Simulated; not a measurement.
# FeAs2 (Lollingite): optical response, part 2 of 3

This session takes FeAs2 (Lollingite) and sets out to relax the cell, tighten the relaxation for response calculations, derive Seebeck coefficients and conductivity over τ and get the dielectric function.

DFT PBE, scalar-relativistic, plane waves, PAW.

### Step 3. The relaxation

File input.yaml:

```yaml
crystal:
  lattice:
    - [5.3012, 0.0, 0.0]
    - [0.0, 5.9858, 0.0]
    - [0.0, 0.0, 2.8822]
  atoms:
    - { symbol: Fe, position: [0.0, 0.0, 0.0] }
    - { symbol: Fe, position: [0.5, 0.5, 0.5] }
    - { symbol: As, position: [0.1763, 0.3624, 0.0] }
    - { symbol: As, position: [0.8237, 0.6376, 0.0] }
    - { symbol: As, position: [0.6763, 0.1376, 0.5] }
    - { symbol: As, position: [0.3237, 0.8624, 0.5] }
basis:
  ecutwfc: 420
kpoints:
  mp_grid: { grid: [8, 6, 12] }
hamiltonian:
  xc: pbe
scf:
  occupations: { method: gaussian, width: 0.02 }
output:
  forces: true
  stress: true
  eigenvalues: true
relax:
  adjacent_minimum: "off"
  f_tol: 0.005
  max_steps: 80
  cell: { stress_tol: 0.05 }
```

The run is started by

```console
$ dft run input.yaml --threads 4 --pin off --max-ram 10240MiB --backend cpu --events-out ev --progress --plain --runs-dir out
```

Log:

```text
Warning: RAYON_NUM_THREADS=4 ignored (pool sized by the plan → 4); use --threads N
Engine: dft, x86_64-unknown-linux-gnu
Pseudopotentials: kind: paw
Pseudopotential: Fe, paw, valence charge 16, recommended cutoff 420 eV (normal), Fe.paw
Pseudopotential: As, paw, valence charge 15, recommended cutoff 420 eV (normal), As.paw
Functional definition: PBE
  parameter kappa = 0.804
  parameter beta = 0.06672455060314922
  exchange = pbe_x(kappa = kappa, mu = beta*pi^2/3)
  correlation = pbe_c(beta = beta)
Crystal: 6 atoms, lattice volume = 91.458 Å³
Basis set: ecut = 420 eV, 1781 PW (Γ), exchange–correlation on 72×90×40 points (8 copies of the dense FFT grid, shifted against one another)
Bands: 56, of which v1, the nominal top of the filled ones, is band 46 counted from 1 (45 counted from 0)
Symmetry: 8 space group operations
Space group: Pnnm (ITA 58), of the structure as read, at distance tolerance 4.5e-5 Å
k-points: 140 of 576
Non-local potential: Fe, projectors of the file, l = 0: 3, l = 1: 2, l = 2: 3, l = 3: 1
Non-local potential: As, projectors of the file, l = 0: 2, l = 1: 2, l = 2: 3, l = 3: 1
PAW form: soft (Blöchl's): semilocal exchange-correlation on the pseudo side does not see the compensation charge
PAW one-centre angular grid: Fe, 590 points (default); XC on 64 Gauss nodes
PAW one-centre angular grid: As, 590 points (default); XC on 64 Gauss nodes
Initial density: superposition of atomic densities (neutral atoms: chi_scale 0, normalization atom), corrected by the library's trained network
Initial wavefunctions: pseudopotential atomic-orbital guess
Functional: x = pbe(κ = 0.804, μ = 0.2195149727645171), c = pbe(β = 0.06672455060314922)
SCF iter   1: F=—  HF=-28387.090728 eV  |F-HF|=—  |Δ(HF+E_count)|=         —  Δρ=2.91e-3  dr2=3.52e-3  ethr=1.77e-3  ⟨swp⟩=6.1  Hψ=26695  notcnv=0  defer=2
preconditioner: auto → Resta (q_TF=auto, 2.731 Å⁻¹)  ε∞=9.4  [insulator: Δε(μ)=0.315 eV  Ē_g=8.027 eV  σ=0.020 eV  W_gap=1.00  n_scr=38 (ndim 8)  ℏωp=23.3 eV  f_vac=0.000  D(μ)=0.00/eV (n_scr^D=0)  ε∞_Penn≈9.4]
SCF iter   2: F=—  HF=-28387.091099 eV  |F-HF|=—  |Δ(HF+E_count)|=   3.70e-4  Δρ=1.30e-3  dr2=1.01e-3  ethr=3.82e-6  ⟨swp⟩=2.0  Hψ=15371  notcnv=0  defer=289
SCF iter   3: F=—  HF=-28387.091139 eV  |F-HF|=—  |Δ(HF+E_count)|=   4.00e-5  Δρ=3.85e-4  dr2=1.33e-4  ethr=1.10e-6  ⟨swp⟩=1.3  Hψ=8439  notcnv=0  defer=289
SCF iter   4: F=—  HF=-28387.091143 eV  |F-HF|=—  |Δ(HF+E_count)|=   3.98e-6  Δρ=9.68e-5  dr2=1.03e-5  ethr=1.45e-7  ⟨swp⟩=2.0  Hψ=12172  notcnv=0  defer=289
SCF iter   5: F=—  HF=-28387.091174 eV  |F-HF|=—  |Δ(HF+E_count)|=   3.15e-5  Δρ=4.53e-5  dr2=1.73e-6  ethr=1.12e-8  ⟨swp⟩=2.0  Hψ=11595  notcnv=0  defer=289
SCF iter   6: F=—  HF=-28387.091174 eV  |F-HF|=—  |Δ(HF+E_count)|=   1.28e-7  Δρ=1.45e-5  dr2=1.76e-7  ethr=1.88e-9  ⟨swp⟩=2.0  Hψ=12434  notcnv=0  defer=289
SCF iter   7: F=-28387.091174 eV  HF=-28387.091174 eV  |F-HF|=6.66e-10  |Δ(HF+E_count)|=   4.86e-8  Δρ=4.58e-6  dr2=9.53e-9  ethr=1.09e-10  ⟨swp⟩=7.9  Hψ=31836  notcnv=0
SCF 1 converged in 7 iterations: F = -28387.091174 eV  dr2 = 9.53e-9
relax step   1: F+E_penalty+E_count = -28387.09117432 eV  Δ(F+E_penalty+E_count) = +0.000e0 eV  max|allowed force component| = 2.209e-1 eV/Å  Δτ_max = 0.0000 Å  P = +0.268 GPa  Ω = 91.458 Å³  (7 SCF iters, dr2 threshold 1.00e-7 eV, accepted)
Crystal: 6 atoms, lattice volume = 91.851 Å³
Initial density: handed on by an earlier stage of this run
Initial wavefunctions: those handed on with the density
iter 1 solved again at ethr=2.03e-6 eV; its pass at ethr=3.10e-3 eV (dr2=1.87e-3 eV) is discarded
SCF iter   1: F=—  HF=-28387.099341 eV  |F-HF|=—  |Δ(HF+E_count)|=         —  Δρ=1.74e-3  dr2=2.00e-3  ethr=2.03e-6  ⟨swp⟩=2.3  Hψ=33815  notcnv=0
preconditioner: auto → Resta (q_TF=auto, 2.729 Å⁻¹)  ε∞=9.4  [insulator: Δε(μ)=0.293 eV  Ē_g=7.998 eV  σ=0.020 eV  W_gap=1.00  n_scr=38 (ndim 8)  ℏωp=23.2 eV  f_vac=0.000  D(μ)=0.00/eV (n_scr^D=0)  ε∞_Penn≈9.4]
SCF iter   2: F=—  HF=-28387.099199 eV  |F-HF|=—  |Δ(HF+E_count)|=   1.42e-4  Δρ=9.16e-4  dr2=6.25e-4  ethr=2.03e-6  ⟨swp⟩=1.0  Hψ=7840  notcnv=0
SCF iter   3: F=—  HF=-28387.099133 eV  |F-HF|=—  |Δ(HF+E_count)|=   6.62e-5  Δρ=1.28e-4  dr2=1.94e-5  ethr=6.79e-7  ⟨swp⟩=2.0  Hψ=8888  notcnv=0
SCF iter   4: F=—  HF=-28387.099152 eV  |F-HF|=—  |Δ(HF+E_count)|=   1.90e-5  Δρ=5.24e-5  dr2=2.30e-6  ethr=2.11e-8  ⟨swp⟩=2.1  Hψ=12726  notcnv=0
iter 5 did not close the SCF: its close was put off for the readings that it lacked (scf_convergence_deferred on its scf_iter line)
SCF iter   5: F=-28387.099152 eV  HF=-28387.099152 eV  |F-HF|=2.13e-7  |Δ(HF+E_count)|=   2.41e-7  Δρ=1.75e-5  dr2=2.71e-7  ethr=2.50e-9  ⟨swp⟩=2.0  Hψ=12425  notcnv=0
SCF iter   6: F=-28387.099152 eV  HF=-28387.099152 eV  |F-HF|=7.93e-10  |Δ(HF+E_count)|=   5.04e-8  Δρ=7.00e-6  dr2=2.98e-8  ethr=2.95e-10  ⟨swp⟩=2.9  Hψ=28922  notcnv=0
SCF 2 converged in 6 iterations: F = -28387.099152 eV  dr2 = 2.98e-8
relax step   2: F+E_penalty+E_count = -28387.09915193 eV  Δ(F+E_penalty+E_count) = -7.978e-3 eV  max|allowed force component| = 2.479e-2 eV/Å  Δτ_max = 0.0154 Å  P = -0.225 GPa  Ω = 91.851 Å³  energy of the carried Pulay correction = -1.065e-4 eV  (6 SCF iters, dr2 threshold 6.00e-7 eV, accepted)
Crystal: 6 atoms, lattice volume = 91.657 Å³
iter 1 solved again at ethr=7.07e-7 eV; its pass at ethr=3.10e-3 eV (dr2=6.51e-4 eV) is discarded
SCF iter   1: F=—  HF=-28387.099678 eV  |F-HF|=—  |Δ(HF+E_count)|=         —  Δρ=7.78e-4  dr2=6.99e-4  ethr=7.07e-7  ⟨swp⟩=2.2  Hψ=32193  notcnv=0
preconditioner: auto → Resta (q_TF=auto, 2.730 Å⁻¹)  ε∞=9.4  [insulator: Δε(μ)=0.289 eV  Ē_g=8.011 eV  σ=0.020 eV  W_gap=1.00  n_scr=38 (ndim 8)  ℏωp=23.3 eV  f_vac=0.000  D(μ)=0.00/eV (n_scr^D=0)  ε∞_Penn≈9.4]
SCF iter   2: F=—  HF=-28387.099622 eV  |F-HF|=—  |Δ(HF+E_count)|=   5.61e-5  Δρ=3.72e-4  dr2=2.07e-4  ethr=7.07e-7  ⟨swp⟩=1.0  Hψ=7840  notcnv=0
SCF iter   3: F=—  HF=-28387.099609 eV  |F-HF|=—  |Δ(HF+E_count)|=   1.25e-5  Δρ=6.71e-5  dr2=7.92e-6  ethr=2.25e-7  ⟨swp⟩=1.1  Hψ=7853  notcnv=0
iter 4 did not close the SCF: its close was put off for the readings that it lacked (scf_convergence_deferred on its scf_iter line)
SCF iter   4: F=-28387.099608 eV  HF=-28387.099608 eV  |F-HF|=2.20e-7  |Δ(HF+E_count)|=   1.08e-6  Δρ=2.34e-5  dr2=3.48e-7  ethr=8.61e-9  ⟨swp⟩=1.9  Hψ=8612  notcnv=0
iter 5 did not close the SCF: its close was put off for the readings that it lacked (scf_convergence_deferred on its scf_iter line)
SCF iter   5: F=-28387.099608 eV  HF=-28387.099608 eV  |F-HF|=3.91e-8  |Δ(HF+E_count)|=   3.12e-8  Δρ=6.39e-6  dr2=2.44e-8  ethr=3.78e-10  ⟨swp⟩=2.0  Hψ=13133  notcnv=0
SCF iter   6: F=-28387.099608 eV  HF=-28387.099608 eV  |F-HF|=1.83e-9  |Δ(HF+E_count)|=   1.74e-8  Δρ=2.57e-6  dr2=4.80e-9  ethr=2.65e-11  ⟨swp⟩=2.1  Hψ=26087  notcnv=0
SCF 3 converged in 6 iterations: F = -28387.099608 eV  dr2 = 4.80e-9
relax step   3: F+E_penalty+E_count = -28387.09960814 eV  Δ(F+E_penalty+E_count) = -4.562e-4 eV  max|allowed force component| = 5.968e-3 eV/Å  Δτ_max = 0.0013 Å  P = +0.022 GPa  Ω = 91.657 Å³  energy of the carried Pulay correction = -5.400e-5 eV  (6 SCF iters, dr2 threshold 6.00e-7 eV, accepted)
Crystal: 6 atoms, lattice volume = 91.680 Å³
iter 1 solved again at ethr=1.31e-8 eV; its pass at ethr=3.10e-3 eV (dr2=1.20e-5 eV) is discarded
SCF iter   1: F=—  HF=-28387.099589 eV  |F-HF|=—  |Δ(HF+E_count)|=         —  Δρ=1.19e-4  dr2=1.26e-5  ethr=1.31e-8  ⟨swp⟩=2.0  Hψ=30321  notcnv=0
preconditioner: auto → Resta (q_TF=auto, 2.730 Å⁻¹)  ε∞=9.4  [insulator: Δε(μ)=0.291 eV  Ē_g=8.009 eV  σ=0.020 eV  W_gap=1.00  n_scr=38 (ndim 8)  ℏωp=23.3 eV  f_vac=0.000  D(μ)=0.00/eV (n_scr^D=0)  ε∞_Penn≈9.4]
SCF iter   2: F=—  HF=-28387.099610 eV  |F-HF|=—  |Δ(HF+E_count)|=   2.10e-5  Δρ=5.36e-5  dr2=3.42e-6  ethr=1.31e-8  ⟨swp⟩=1.0  Hψ=7840  notcnv=0
SCF iter   3: F=—  HF=-28387.099613 eV  |F-HF|=—  |Δ(HF+E_count)|=   2.78e-6  Δρ=9.91e-6  dr2=1.58e-7  ethr=3.72e-9  ⟨swp⟩=1.1  Hψ=7874  notcnv=0
iter 4 did not close the SCF: its close was put off for the readings that it lacked (scf_convergence_deferred on its scf_iter line)
SCF iter   4: F=-28387.099613 eV  HF=-28387.099613 eV  |F-HF|=5.24e-9  |Δ(HF+E_count)|=   2.47e-8  Δρ=3.01e-6  dr2=5.45e-9  ethr=1.72e-10  ⟨swp⟩=2.7  Hψ=13037  notcnv=0
iter 5 did not close the SCF: its close was put off for the readings that it lacked (scf_convergence_deferred on its scf_iter line)
SCF iter   5: F=-28387.099613 eV  HF=-28387.099613 eV  |F-HF|=4.22e-10  |Δ(HF+E_count)|=   1.92e-9  Δρ=1.03e-6  dr2=7.86e-10  ethr=5.93e-12  ⟨swp⟩=2.0  Hψ=12113  notcnv=0
SCF iter   6: F=-28387.099613 eV  HF=-28387.099613 eV  |F-HF|=4.00e-11  |Δ(HF+E_count)|=  1.56e-10  Δρ=3.89e-7  dr2=9.91e-11  ethr=1.00e-12  ⟨swp⟩=2.4  Hψ=26177  notcnv=0
SCF 4 converged in 6 iterations: F = -28387.099613 eV  dr2 = 9.91e-11
relax step   4: F+E_penalty+E_count = -28387.09961287 eV  Δ(F+E_penalty+E_count) = -4.729e-6 eV  max|allowed force component| = 9.156e-6 eV/Å  Δτ_max = 0.0005 Å  P = -0.001 GPa  Ω = 91.680 Å³  energy of the carried Pulay correction = -6.012e-5 eV  (6 SCF iters, dr2 threshold 1.07e-8 eV, accepted)
Initial wavefunctions: pseudopotential atomic-orbital guess (no wavefunctions were taken with the density)
iter 1 solved again at ethr=6.98e-8 eV; its pass at ethr=3.10e-3 eV (dr2=6.42e-5 eV) is discarded
SCF iter   1: F=—  HF=-28387.099550 eV  |F-HF|=—  |Δ(HF+E_count)|=         —  Δρ=1.47e-4  dr2=4.08e-7  ethr=6.98e-8  ⟨swp⟩=3.0  Hψ=48940  notcnv=0
SCF iter   2: F=—  HF=-28387.099643 eV  |F-HF|=—  |Δ(HF+E_count)|=   9.31e-5  Δρ=7.46e-5  dr2=1.05e-7  ethr=4.44e-10  ⟨swp⟩=2.0  Hψ=10148  notcnv=0
SCF iter   3: F=—  HF=-28387.099668 eV  |F-HF|=—  |Δ(HF+E_count)|=   2.52e-5  Δρ=1.13e-6  dr2=1.77e-10  ethr=1.14e-10  ⟨swp⟩=1.0  Hψ=7840  notcnv=0
iter 4 did not close the SCF: its close was put off for the readings that it lacked (scf_convergence_deferred on its scf_iter line)
SCF iter   4: F=-28387.099668 eV  HF=-28387.099668 eV  |F-HF|=2.18e-11  |Δ(HF+E_count)|=   1.86e-9  Δρ=2.37e-7  dr2=2.00e-11  ethr=1.00e-12  ⟨swp⟩=2.0  Hψ=12336  notcnv=0
iter 5 did not close the SCF: its close was put off for the readings that it lacked (scf_convergence_deferred on its scf_iter line)
SCF iter   5: F=-28387.099668 eV  HF=-28387.099668 eV  |F-HF|=3.64e-12  |Δ(HF+E_count)|=  3.64e-12  Δρ=7.54e-8  dr2=3.33e-12  ethr=1.00e-12  ⟨swp⟩=1.0  Hψ=7840  notcnv=0
iter 6 did not close the SCF: its close was put off for the readings that it lacked (scf_convergence_deferred on its scf_iter line)
SCF iter   6: F=-28387.099668 eV  HF=-28387.099668 eV  |F-HF|=1.09e-11  |Δ(HF+E_count)|=    0.00e0  Δρ=3.17e-8  dr2=4.62e-13  ethr=1.00e-12  ⟨swp⟩=1.0  Hψ=7840  notcnv=0
iter 7 did not close the SCF: its close was put off for the readings that it lacked (scf_convergence_deferred on its scf_iter line)
SCF iter   7: F=-28387.099668 eV  HF=-28387.099668 eV  |F-HF|=3.64e-12  |Δ(HF+E_count)|=  7.28e-12  Δρ=1.07e-8  dr2=7.06e-14  ethr=1.00e-12  ⟨swp⟩=1.0  Hψ=7840  notcnv=0
SCF iter   8: F=-28387.099668 eV  HF=-28387.099668 eV  |F-HF|=7.28e-12  |Δ(HF+E_count)|=  3.64e-12  Δρ=3.06e-9  dr2=4.83e-15  ethr=1.00e-12  ⟨swp⟩=1.6  Hψ=16819  notcnv=0
SCF 5 converged in 8 iterations: F = -28387.099668 eV  dr2 = 4.83e-15
relax step   5: F+E_penalty+E_count = -28387.09966834 eV  Δ(F+E_penalty+E_count) = -5.547e-5 eV  max|allowed force component| = 9.328e-6 eV/Å  Δτ_max = 0.0000 Å  P = -0.000 GPa  Ω = 91.680 Å³  stress off target by 3.08e-2 GPa  SCF on the basis re-selected at this cell (its energy is not comparable with the rows above)  (8 SCF iters)
basis re-selected at this cell: Δ(F+E_penalty+E_count) = -5.547e-5 eV, ΔP = +0.001 GPa vs the last step (what re-selecting the basis moved, of the pressure what is left beyond the Pulay correction that the steps carried, after the strain that the cell walked since its last selection, with what the two solves' SCF thresholds leave and, on support functions, any second-order correction that the steps lacked; it is no measure of the basis error at this ecutwfc). This SCF's stress stands 3.08e-2 GPa from its target on what of the cell is left free (relax.cell.stress_tol is 5.00e-2 GPa) and its largest allowed force component is 9.33e-6 eV/Å (relax.f_tol is 5.00e-3 eV/Å): within both
SCF converged after 8 iterations
Free energy (F): -28387.099668 eV
Harris-Foulkes:  -28387.099668 eV  (|F-HF|=7.28e-12)
Internal energy: -28387.099668 eV  (E = F + TS)
E sigma→0 (E₀):  -28387.099668 eV
Fermi energy:    14.670145 eV
--- Per-component energies (eV) ---
  E_band       = -1206.042095
  E_kinetic    = 1127.085740
  E_local      = -10533.915764  (includes V_loc(G=0)·N_el)
  E_nonlocal   = -2250.682643
  E_hartree    = 5373.783900
  E_xc         = -557.656931
  E_vxc        = -627.777980  (∫ρ·V_xc dr)
  E_paw        = -10072.342535  (= ΣΔE_a)
  E_vpaw       = 331.679105  (= ΣTr[D̂ρ^β])
  E_aug_tail   = 0.001642  (compensation charges beyond the density's cutoff)
  E_ewald      = -11473.373078
  E_smearing   = -0.000000  (= −TS)
  E_closure    = 0.000000  (closes the sum)
  Σ components = -28387.099668   (vs F -28387.099668, Δ=0.00e0)
--- Forces (eV/Å), atoms counted from 1 ---
  atom   1  Fe    -0.00000000    -0.00000000     0.00000000
  atom   2  Fe     0.00000000     0.00000000     0.00000000
  atom   3  As     0.00000549     0.00000933     0.00000000
  atom   4  As    -0.00000549    -0.00000933     0.00000000
  atom   5  As     0.00000549    -0.00000933     0.00000000
  atom   6  As    -0.00000549     0.00000933     0.00000000
  max |Σ_I F_I| component: 0.00e0 eV/Å
--- Stress (GPa, compression-positive) ---
       -0.022619       0.000000       0.000000
        0.000000       0.030816       0.000000
        0.000000       0.000000      -0.008433
  P = ⅓ Tr σ = -0.0001 GPa (-0.001 kbar)
--- Band table (eV; the first three rows and the last of 140) ---
  k-point 0: bands = ["-71.8630", "-71.8629", "-38.1100", "-38.1100", "-38.0418", "-38.0415", "-37.6985", "-37.6981", "-20.9817", "-20.9787", "-20.9340", "-20.9305", "-20.9297", "-20.9278", "-20.9057", "-20.9024", "-20.8549", "-20.8521", "-20.8519", "-20.8473", "-20.8419", "-20.8391", "-20.8372", "-20.8345", "-20.8148", "-20.8080", "-20.7940", "-20.7879", "0.2244", "2.8259", "3.6677", "4.1475", "8.2932", "9.2359", "10.5299", "11.0763", "11.3640", "11.9099", "12.9341", "13.3300", "13.4186", "13.4318", "13.9622", "14.3193", "14.3592", "14.3996", "16.1561", "17.0289", "18.6740", "19.2172", "19.3506", "19.4826", "20.9373", "20.9416", "21.2501", "23.0419"]
  k-point 1: bands = ["-71.8627", "-71.8626", "-38.1139", "-38.1138", "-38.0414", "-38.0411", "-37.6982", "-37.6978", "-20.9789", "-20.9761", "-20.9351", "-20.9291", "-20.9271", "-20.9263", "-20.9065", "-20.9033", "-20.8558", "-20.8532", "-20.8530", "-20.8486", "-20.8418", "-20.8381", "-20.8372", "-20.8337", "-20.8145", "-20.8079", "-20.7937", "-20.7878", "0.3407", "2.9239", "3.7656", "4.2380", "8.4220", "9.3380", "10.5537", "11.1807", "11.3980", "11.9593", "12.8445", "13.3229", "13.4029", "13.4126", "13.9549", "14.2171", "14.3354", "14.3412", "15.9924", "16.4023", "18.3569", "18.6171", "19.3414", "19.6501", "20.0527", "20.2118", "21.1494", "23.4058"]
  k-point 2: bands = ["-71.8619", "-71.8618", "-38.1243", "-38.1243", "-38.0402", "-38.0400", "-37.6972", "-37.6968", "-20.9715", "-20.9689", "-20.9381", "-20.9327", "-20.9178", "-20.9171", "-20.9086", "-20.9059", "-20.8582", "-20.8561", "-20.8557", "-20.8521", "-20.8413", "-20.8371", "-20.8353", "-20.8314", "-20.8138", "-20.8078", "-20.7930", "-20.7878", "0.6864", "3.2075", "4.0543", "4.5030", "8.8009", "9.6358", "10.6013", "11.4643", "11.4820", "12.0997", "12.3057", "13.2162", "13.2982", "13.3707", "13.9260", "13.9597", "14.1749", "14.2313", "15.1049", "16.2290", "16.7911", "17.8999", "18.4554", "19.3347", "19.5721", "19.6461", "21.6147", "22.5464"]
  k-point 139: bands = ["-71.8585", "-71.8585", "-38.1670", "-38.1670", "-38.0354", "-38.0354", "-37.6932", "-37.6932", "-20.9489", "-20.9489", "-20.9417", "-20.9417", "-20.9182", "-20.9182", "-20.8814", "-20.8814", "-20.8686", "-20.8686", "-20.8645", "-20.8645", "-20.8384", "-20.8384", "-20.8190", "-20.8190", "-20.8085", "-20.8085", "-20.7900", "-20.7900", "4.0399", "4.0399", "5.8289", "5.8289", "8.6972", "8.6972", "9.1261", "9.1261", "11.8690", "11.8690", "12.1513", "12.1513", "13.3128", "13.3128", "13.6968", "13.6968", "14.5145", "14.5145", "15.1333", "15.1333", "17.0324", "17.0324", "17.8983", "17.8983", "18.4516", "18.4516", "20.9784", "20.9784"]
--- Relaxed structure (4 steps of the walk, 4 accepted, 1 SCFs on fresh bases) ---
  F+E_penalty+E_count = -28387.09966834 eV   max|allowed force component| = 9.328e-6 eV/Å   (the final SCF, on the basis selected at the relaxed cell)
  cell:  # Å, volume = 91.6798 Å³
    - [5.30408595834621, 0.0, 0.0]
    - [0.0, 5.987999931148386, 0.0]
    - [0.0, 0.0, 2.8865641373072286]
  atoms:
    - { symbol: Fe, position: [1.704334509930935e-21, 9.811156015285869e-20, 0.0] }
    - { symbol: Fe, position: [0.5, 0.5, 0.49999999999999994] }
    - { symbol: As, position: [0.17902608280595328, 0.36104155294744555, 0.0] }
    - { symbol: As, position: [0.8209739171940469, 0.6389584470525544, 0.0] }
    - { symbol: As, position: [0.6790260828059532, 0.13895844705255447, 0.49999999999999994] }
    - { symbol: As, position: [0.3209739171940468, 0.8610415529474457, 0.49999999999999994] }
```

It took 1.7 min on 4 threads of Intel Xeon at 2.50GHz (Skylake/Cascade Lake), shared host; peak memory 0.86 GiB.

Step by step:

| step | E - E(step 1) (eV/cell) | largest force component (eV/Å) | pressure (GPa) | volume (Å³) |
| --- | --- | --- | --- | --- |
| 1 | 0.0000 | 0.2209 | 0.27 | 91.46 |
| 2 | -0.0080 | 0.0248 | -0.23 | 91.85 |
| 3 | -0.0084 | 0.0060 | 0.02 | 91.66 |
| 4 | -0.0084 | 0.0000 | 0.00 | 91.68 |
| 5 | -0.0085 | 0.0000 | 0.00 | 91.68 |

Step 1 is the start. Step 5 repeats the geometry before it on a plane-wave basis chosen anew for that cell, so its energy need not be comparable with the rows above.

|  | before | after | change |
| --- | --- | --- | --- |
| a (Å) | 5.301 | 5.304 | +0.1 % |
| b (Å) | 5.986 | 5.988 | 0.0 % |
| c (Å) | 2.882 | 2.887 | +0.2 % |
| volume (Å³/atom) | 15.24 | 15.28 | +0.2 % |
| shortest distance (Å) | 2.362 | 2.361 | 0.0 % |
| space group (0.01 Å) | Pnnm | Pnnm | same |

The run keeps the 8 symmetry operations of the start, so it could not have lowered the symmetry.

### Step 4. A stricter relaxation

Response runs need a geometry at rest under their own mesh and occupations; hence this stricter relaxation.

File input.yaml:

```yaml
crystal:
  lattice:
    - [5.3040859583, 0.0, 0.0]
    - [0.0, 5.9879999311, 0.0]
    - [0.0, 0.0, 2.8865641373]
  atoms:
    - { symbol: Fe, position: [0.0, 0.0, 0.0] }
    - { symbol: Fe, position: [0.5, 0.5, 0.5] }
    - { symbol: As, position: [0.1790260828, 0.3610415529, 0.0] }
    - { symbol: As, position: [0.8209739172, 0.6389584471, 0.0] }
    - { symbol: As, position: [0.6790260828, 0.1389584471, 0.5] }
    - { symbol: As, position: [0.3209739172, 0.8610415529, 0.5] }
basis:
  ecutwfc: 420
kpoints:
  mp_grid: { grid: [8, 6, 12] }
hamiltonian:
  xc: pbe
scf:
  occupations: { method: fixed }
output:
  forces: true
  stress: true
  eigenvalues: true
relax:
  adjacent_minimum: "off"
  f_tol: 0.001
  max_steps: 60
  cell: { stress_tol: 0.01 }
```

The run is started by

```console
$ dft run input.yaml --threads 4 --pin off --max-ram 10240MiB --backend cpu --events-out ev --progress --plain --runs-dir out
```

Log, cut to the lines that bear on the results:

```text
Warning: RAYON_NUM_THREADS=4 ignored (pool sized by the plan → 4); use --threads N
[...]
[... 4 set-up lines as earlier in the session ...]
[...]
Crystal: 6 atoms, lattice volume = 91.680 Å³
[...]
  cell:  # Å, volume = 91.6794 Å³
    - [5.303596110868916, 0.0, 0.0]
    - [0.0, 5.988602014226687, 0.0]
    - [0.0, 0.0, 2.8865271324648574]
  atoms:
    - { symbol: Fe, position: [0.0, 0.0, 0.0] }
    - { symbol: Fe, position: [0.5, 0.5, 0.5] }
    - { symbol: As, position: [0.17901405092955322, 0.3610303796816524, 0.0] }
    - { symbol: As, position: [0.820985949070447, 0.6389696203183477, 0.0] }
    - { symbol: As, position: [0.6790140509295531, 0.1389696203183476, 0.5] }
    - { symbol: As, position: [0.3209859490704468, 0.8610303796816522, 0.5] }
```

Run time: 84 s. Hardware: 4 threads of Intel Xeon at 2.50GHz (Skylake/Cascade Lake), shared host; peak memory 0.85 GiB.

The steps of the relaxation:

| step | E - E(step 1) (eV/cell) | largest force component (eV/Å) | pressure (GPa) | volume (Å³) |
| --- | --- | --- | --- | --- |
| 1 | 0.0000 | 0.0000 | 0.00 | 91.68 |
| 2 | 0.0000 | 0.0025 | 0.00 | 91.68 |
| 3 | 0.0000 | 0.0005 | 0.00 | 91.68 |
| 4 | 0.0000 | 0.0005 | 0.00 | 91.68 |

Step 1 is the start. Step 4 repeats the geometry before it on a plane-wave basis chosen anew for that cell, so its energy need not be comparable with the rows above. Step 2 was tried and not accepted.

|  | before | after | change |
| --- | --- | --- | --- |
| a (Å) | 5.304 | 5.304 | 0.0 % |
| b (Å) | 5.988 | 5.989 | 0.0 % |
| c (Å) | 2.887 | 2.887 | 0.0 % |
| volume (Å³/atom) | 15.28 | 15.28 | 0.0 % |
| shortest distance (Å) | 2.361 | 2.361 | 0.0 % |
| space group (0.01 Å) | Pnnm | Pnnm | same |

The run keeps the 8 symmetry operations of the start, so it could not have lowered the symmetry.

(Part 2 of 3 ends here.)
